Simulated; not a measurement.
# doublet [BF3]+: levels of theory compared

Aim: a comparison of 6 runs (U-r2SCAN0/STO-3G, U-wB97M-V/STO-3G, UBLYP/STO-3G, RPA@PBE/STO-3G, UMP2/STO-3G, UCCSD/STO-3G) of doublet [BF3]+. 

The calculation is run with an electronic-structure code.

43 further runs of the same task are left out: 4 that didn't finish, 39 set aside as unsound or not needed.

**What is known from experiment.**

Boron trifluoride is a planar molecule of $D_{3h}$ symmetry. A compiled B–F distance, obtained from electron diffraction and infrared data, is $1.313$ Å [8].

Compiled vibrational fundamentals for the isotopologue $^{10}$BF$_3$ are $888\ \mathrm{cm^{-1}}$ for $\nu_1$ ($A_1'$), $718\ \mathrm{cm^{-1}}$ for $\nu_2$ ($A_2''$), $1505\ \mathrm{cm^{-1}}$ for $\nu_3$ ($E'$) and $482\ \mathrm{cm^{-1}}$ for $\nu_4$ ($E'$) [6]. In absolute terms the boron mass matters most for $\nu_3$, which lies some $50\ \mathrm{cm^{-1}}$ lower in the more abundant $^{11}$BF$_3$, whereas $\nu_1$ leaves the boron atom at rest and is almost unaffected. Compared with a static calculation, vibrational averaging lengthens the bond by a few thousandths of an ångström, and anharmonicity places the fundamentals about 1–2 % below the harmonic wavenumbers.

The compiled enthalpy of formation of the gas from the elements is $-271.082\ \mathrm{kcal\,mol^{-1}}$ at 0 K [1] and $-1135.95 \pm 0.8\ \mathrm{kJ\,mol^{-1}}$ at 298.15 K [2]. The standard molar entropy of the gas at 298.15 K is given as $254.12\ \mathrm{J\,mol^{-1}\,K^{-1}}$ [5].

Compiled ionisation energies from ultraviolet photoelectron spectroscopy cover four bands. The first, assigned to $1a_2'$, has an adiabatic energy of $15.57 \pm 0.02$ eV and a vertical energy of $15.95 \pm 0.02$ eV [4]. In the same order, the values are $16.30 \pm 0.01$ and $16.67 \pm 0.01$ eV for $1e''$, $16.92 \pm 0.01$ and $17.14 \pm 0.01$ eV for $3e'$, and $18.98 \pm 0.01$ and $19.13 \pm 0.02$ eV for $1a_2''$ [4]. The assignment of the first three bands is disputed: another study gives them to $3e'$, $1a_2'$ and $1e''$, in that order [4]. The gap between adiabatic and vertical energies narrows from $0.38$ eV in the first band to $0.15$ eV in the last.

Vacuum-ultraviolet absorption was measured with synchrotron radiation on gas enriched in $^{10}$B, at pressures up to 101 kPa; the uncertainty of $\pm 0.25$ nm on each peak reflects the spectrometer resolution [3]. The absorption in this range is very weak. Peaks occur at $137.88$, $139.41$ and $140.76$ nm in one band, and at $154.56$, $157.37$ and $159.95$ nm in a second [3]. A third band has peaks at $193.97$, $195.59$, $197.04$, $198.62$, $200.16$, $201.70$ and $203.37$ nm, tentatively read as a vibrational series of a transition that changes the molecular symmetry [3]. Neighbouring peaks in this band are about $0.05$ eV apart; if the reading is right, they mark vibronic levels, and no single one gives the vertical excitation energy. At shorter wavelengths, earlier work quoted in the same paper found its longest-wavelength distinctive feature at 95 nm, with a peak cross section of 45 Mb [3].

The compiled average dipole polarizability of the ground state is $3.31 \times 10^{-24}\ \mathrm{cm^3}$ [7]. This is well above the usual electronic polarizability, about $2.4 \times 10^{-24}\ \mathrm{cm^3}$, and is unsuited to comparison with a purely electronic result.

Compiled nuclear magnetic resonance data give a $^{19}$F shift of $-131$ ppm relative to CFCl$_3$, a $^{11}$B shift of $10$ ppm relative to Et$_2$O·BF$_3$, and a one-bond $^{11}$B–$^{19}$F coupling of $15$ Hz [9].

Sources

[1] a printed reference work, on thermochemical data of barium, beryllium, bismuth, boron compounds
[2] a printed reference work, on standard thermochemical values of elements and compounds
[3] "High-resolution, vacuum-ultraviolet absorption spectrum of boron trifluoride" (2014, arXiv:1410.4737)
[4] a printed reference work, on ultraviolet photoelectron ionization energies of small molecules
[5] a printed reference work, on thermodynamic functions of common elements and compounds
[6] a printed reference work, on vibrational frequencies of planar XY3 molecules and ions
[7] a printed reference work, on average electric dipole polarizabilities of molecules
[8] a printed reference work, on gas-phase structures of small inorganic molecules
[9] a printed reference work, on NMR chemical shifts and coupling constants of heteronuclei

The runs below aren't set against these values.

**1. The system as given**

[BF3]+ has 4 atoms, charge +1, and is taken as a doublet. SMILES of the parent species: `FB(F)F`. Geometry: relaxed at PBE0-D4/def2-TZVP. That shape belongs to the parent species and isn't relaxed for this state.

Bond lengths: F1–B2 1.311 Å, B2–F3 1.311 Å, B2–F4 1.311 Å. Angles: F1–B2–F3 120.0°, F1–B2–F4 120.0°, F3–B2–F4 120.0°.

**2. A single-point energy at U-r2SCAN0/STO-3G (run 1)**

run.yaml reads:

```yaml
crystal:
  periodic: [false, false, false]
  atoms:
    - {symbol: F, position_ang: [0.543870, 0.210740, 1.174280]}
    - {symbol: B, position_ang: [0.000020, -0.000000, 0.000010]}
    - {symbol: F, position_ang: [-0.265170, -1.223510, -0.389620]}
    - {symbol: F, position_ang: [-0.278730, 1.012770, -0.784660]}
basis:
  gaussian: {orbitals: STO-3G}
total_charge: 1
magnetization: {spin_polarized: true, initial_magnetization: 1}
hamiltonian: {xc: {name: r2SCAN0}}
accuracy: high
```

Run with:

```bash
$ dft run run.yaml --threads 1 --pin off --max-ram 3480MiB --events-out events.jsonl --progress --plain --runs-dir runs
```

The log of the run:

```text
Warning: RAYON_NUM_THREADS=1 ignored (pool sized by the plan → 1); use --threads N
Functional definition: r2SCAN0
  name "r2SCAN0"
  parameter a = 0.25
  parameter k0 = 0.174
  parameter k1 = 0.065
  parameter a1 = 4.9479
  exchange = (1 - a)*r2scan_x(k0 = k0, k1 = k1, a1 = a1) + a*exact_x
  correlation = r2scan_c
366 factors; integrals over basis functions are off by at most 3.2e-8 eV
mean field evaluation 1: about -8689.5329 eV, gradient 1.4e1 eV
mean field evaluation 2: about -8690.2810 eV, gradient 9.9e0 eV
mean field evaluation 4: about -8690.8467 eV, gradient 8.9e-1 eV
mean field evaluation 8: about -8690.8271 eV, gradient 4.2e-2 eV
mean field evaluation 16: about -8690.8271 eV, gradient 4.6e-4 eV
mean field evaluation 32: about -8690.7533 eV, gradient 3.1e0 eV
mean field -8690.82712083 eV, -319.3820058364 hartree, gradient 5.9e-8 eV, S^2 0.753693; 6 other end points of the search recorded, 0 dependent functions left out
reference -8690.82712116 eV, -319.3820058486 hartree; 16, 15 occupied and 4, 5 virtual orbitals, 366 factors
Total energy: -8690.82712116 eV, -319.3820058486 hartree
```

Run time: 7.8 s. Hardware: 1 thread of Arm Neoverse V1, shared host; peak memory 0.22 GiB.

**3. A single-point energy at U-wB97M-V/STO-3G (run 2)**

input.yaml reads:

```yaml
crystal:
  periodic: [false, false, false]
  atoms:
    - symbol: F
      position_ang: [0.543870, 0.210740, 1.174280]
    - symbol: B
      position_ang: [0.000020, -0.000000, 0.000010]
    - symbol: F
      position_ang: [-0.265170, -1.223510, -0.389620]
    - symbol: F
      position_ang: [-0.278730, 1.012770, -0.784660]
basis:
  gaussian:
    orbitals: STO-3G
hamiltonian:
  xc: {name: wB97M-V}
magnetization:
  spin_polarized: true
  initial_magnetization: 1
accuracy: high
total_charge: 1
```

Run with:

```bash
$ dft run input.yaml --threads 1 --pin off --max-ram 3480MiB --events-out events.jsonl --progress --plain --runs-dir runs
```

The log of the run, cut to the lines that bear on the results:

```text
Warning: RAYON_NUM_THREADS=1 ignored (pool sized by the plan → 1); use --threads N
Functional definition: wB97M-V
  name "wB97M-V"
[...]
  gx(w, u) = 1 - cx + cx01*u + cx10*w
  gss(w, u) = css00 + css04*u^4 + css10*w + css20*w^2 + css43*w^4*u^3
  gos(w, u) = cos00 + cos10*w + (cos20 + cos21*u)*w^2 + (cos60 + cos61*u)*w^6
[...]
      + integral(e_c_pw_mod_opposite_spin*gos(b97_w_opposite, b97_u_opposite)) + vv10(b, c)
366 factors; integrals over basis functions are off by at most 3.2e-8 eV
147 factors; integrals over basis functions are off by at most 7.4e-10 eV
[...]
mean field -8694.24516205 eV, -319.5076165344 hartree, gradient 3.4e-8 eV, S^2 0.752782; 4 other end points of the search recorded, 0 dependent functions left out
reference -8694.24516354 eV, -319.5076165892 hartree; 16, 15 occupied and 4, 5 virtual orbitals, 366 factors
Total energy: -8694.24516354 eV, -319.5076165892 hartree
```

Run time: 35 s. Hardware: 1 thread of Arm Neoverse V1, shared host; peak memory 0.47 GiB.

Runs 3 to 5 aren't shown in full; the table further down has their settings and results.

**4. A single-point energy at UCCSD/STO-3G (run 6)**

molecule.yaml reads:

```yaml
basis:
  gaussian: {orbitals: STO-3G}
crystal:
  periodic: [false, false, false]
  atoms:
    - {symbol: F, position_ang: [0.543870, 0.210740, 1.174280]}
    - {symbol: B, position_ang: [0.000020, -0.000000, 0.000010]}
    - {symbol: F, position_ang: [-0.265170, -1.223510, -0.389620]}
    - {symbol: F, position_ang: [-0.278730, 1.012770, -0.784660]}
total_charge: 1
magnetization: {spin_polarized: true, initial_magnetization: 1}
correlation: {method: ccsd, frozen_orbitals: {B: 1, F: 1}}
accuracy: high
scf: {omitted_lower_state_checks: [cluster_reference, increment]}
```

Run with:

```bash
$ dft run molecule.yaml --threads 1 --pin off --max-ram 3480MiB --events-out events.jsonl --progress --plain --runs-dir runs
```

The log of the run:

```text
Warning: RAYON_NUM_THREADS=1 ignored (pool sized by the plan → 1); use --threads N
[... 16 lines left out ...]
4 core orbitals not correlated: weight in the atoms' cores, before any rotation towards them, 1.000 or more for the frozen orbitals, at most 0.000 for the correlated occupied ones
[... 36 lines left out ...]
Total energy: -8663.56468698 eV, -318.3801298715 hartree
Checks for a lower state left out: cluster_reference, increment
```

It took 0.86 s on 1 thread of Arm Neoverse V1, shared host.

**5. All runs side by side**

| run | level | frozen core orbitals | energy (Eh) | ⟨S²⟩ | wall time |
| --- | --- | --- | --- | --- | --- |
| 1 | U-r2SCAN0/STO-3G | – | -319.382006 | 0.754 | 7.8 s |
| 2 | U-wB97M-V/STO-3G | – | -319.507617 | 0.753 | 35 s |
| 3 | UBLYP/STO-3G | – | -319.431305 | 0.751 | 3.6 s |
| 4 | RPA@PBE/STO-3G | 4 | -318.530774 | 0.751 | 5.1 s |
| 5 | UMP2/STO-3G | 4 | -318.360538 | 0.753 | 0.58 s |
| 6 | UCCSD/STO-3G | 4 | -318.380130 | 0.753 | 0.86 s |

**6. Outcome**

| quantity | value |
| --- | --- |
| run 6: total energy | -318.38013 Eh |
| run 6: correlation energy (4 core orbitals frozen) | -120.9 mEh |
| run 6: ⟨S²⟩ of the reference determinant | 0.753 |
| run 6: T1 diagnostic | 0.045 |

What this shows: Totals of different functionals can't be ranked against each other. In runs 1, 2, 3, 4, 5, 6 the basis is minimal, so the values are rough. All runs together took 53 s, the longest 35 s.
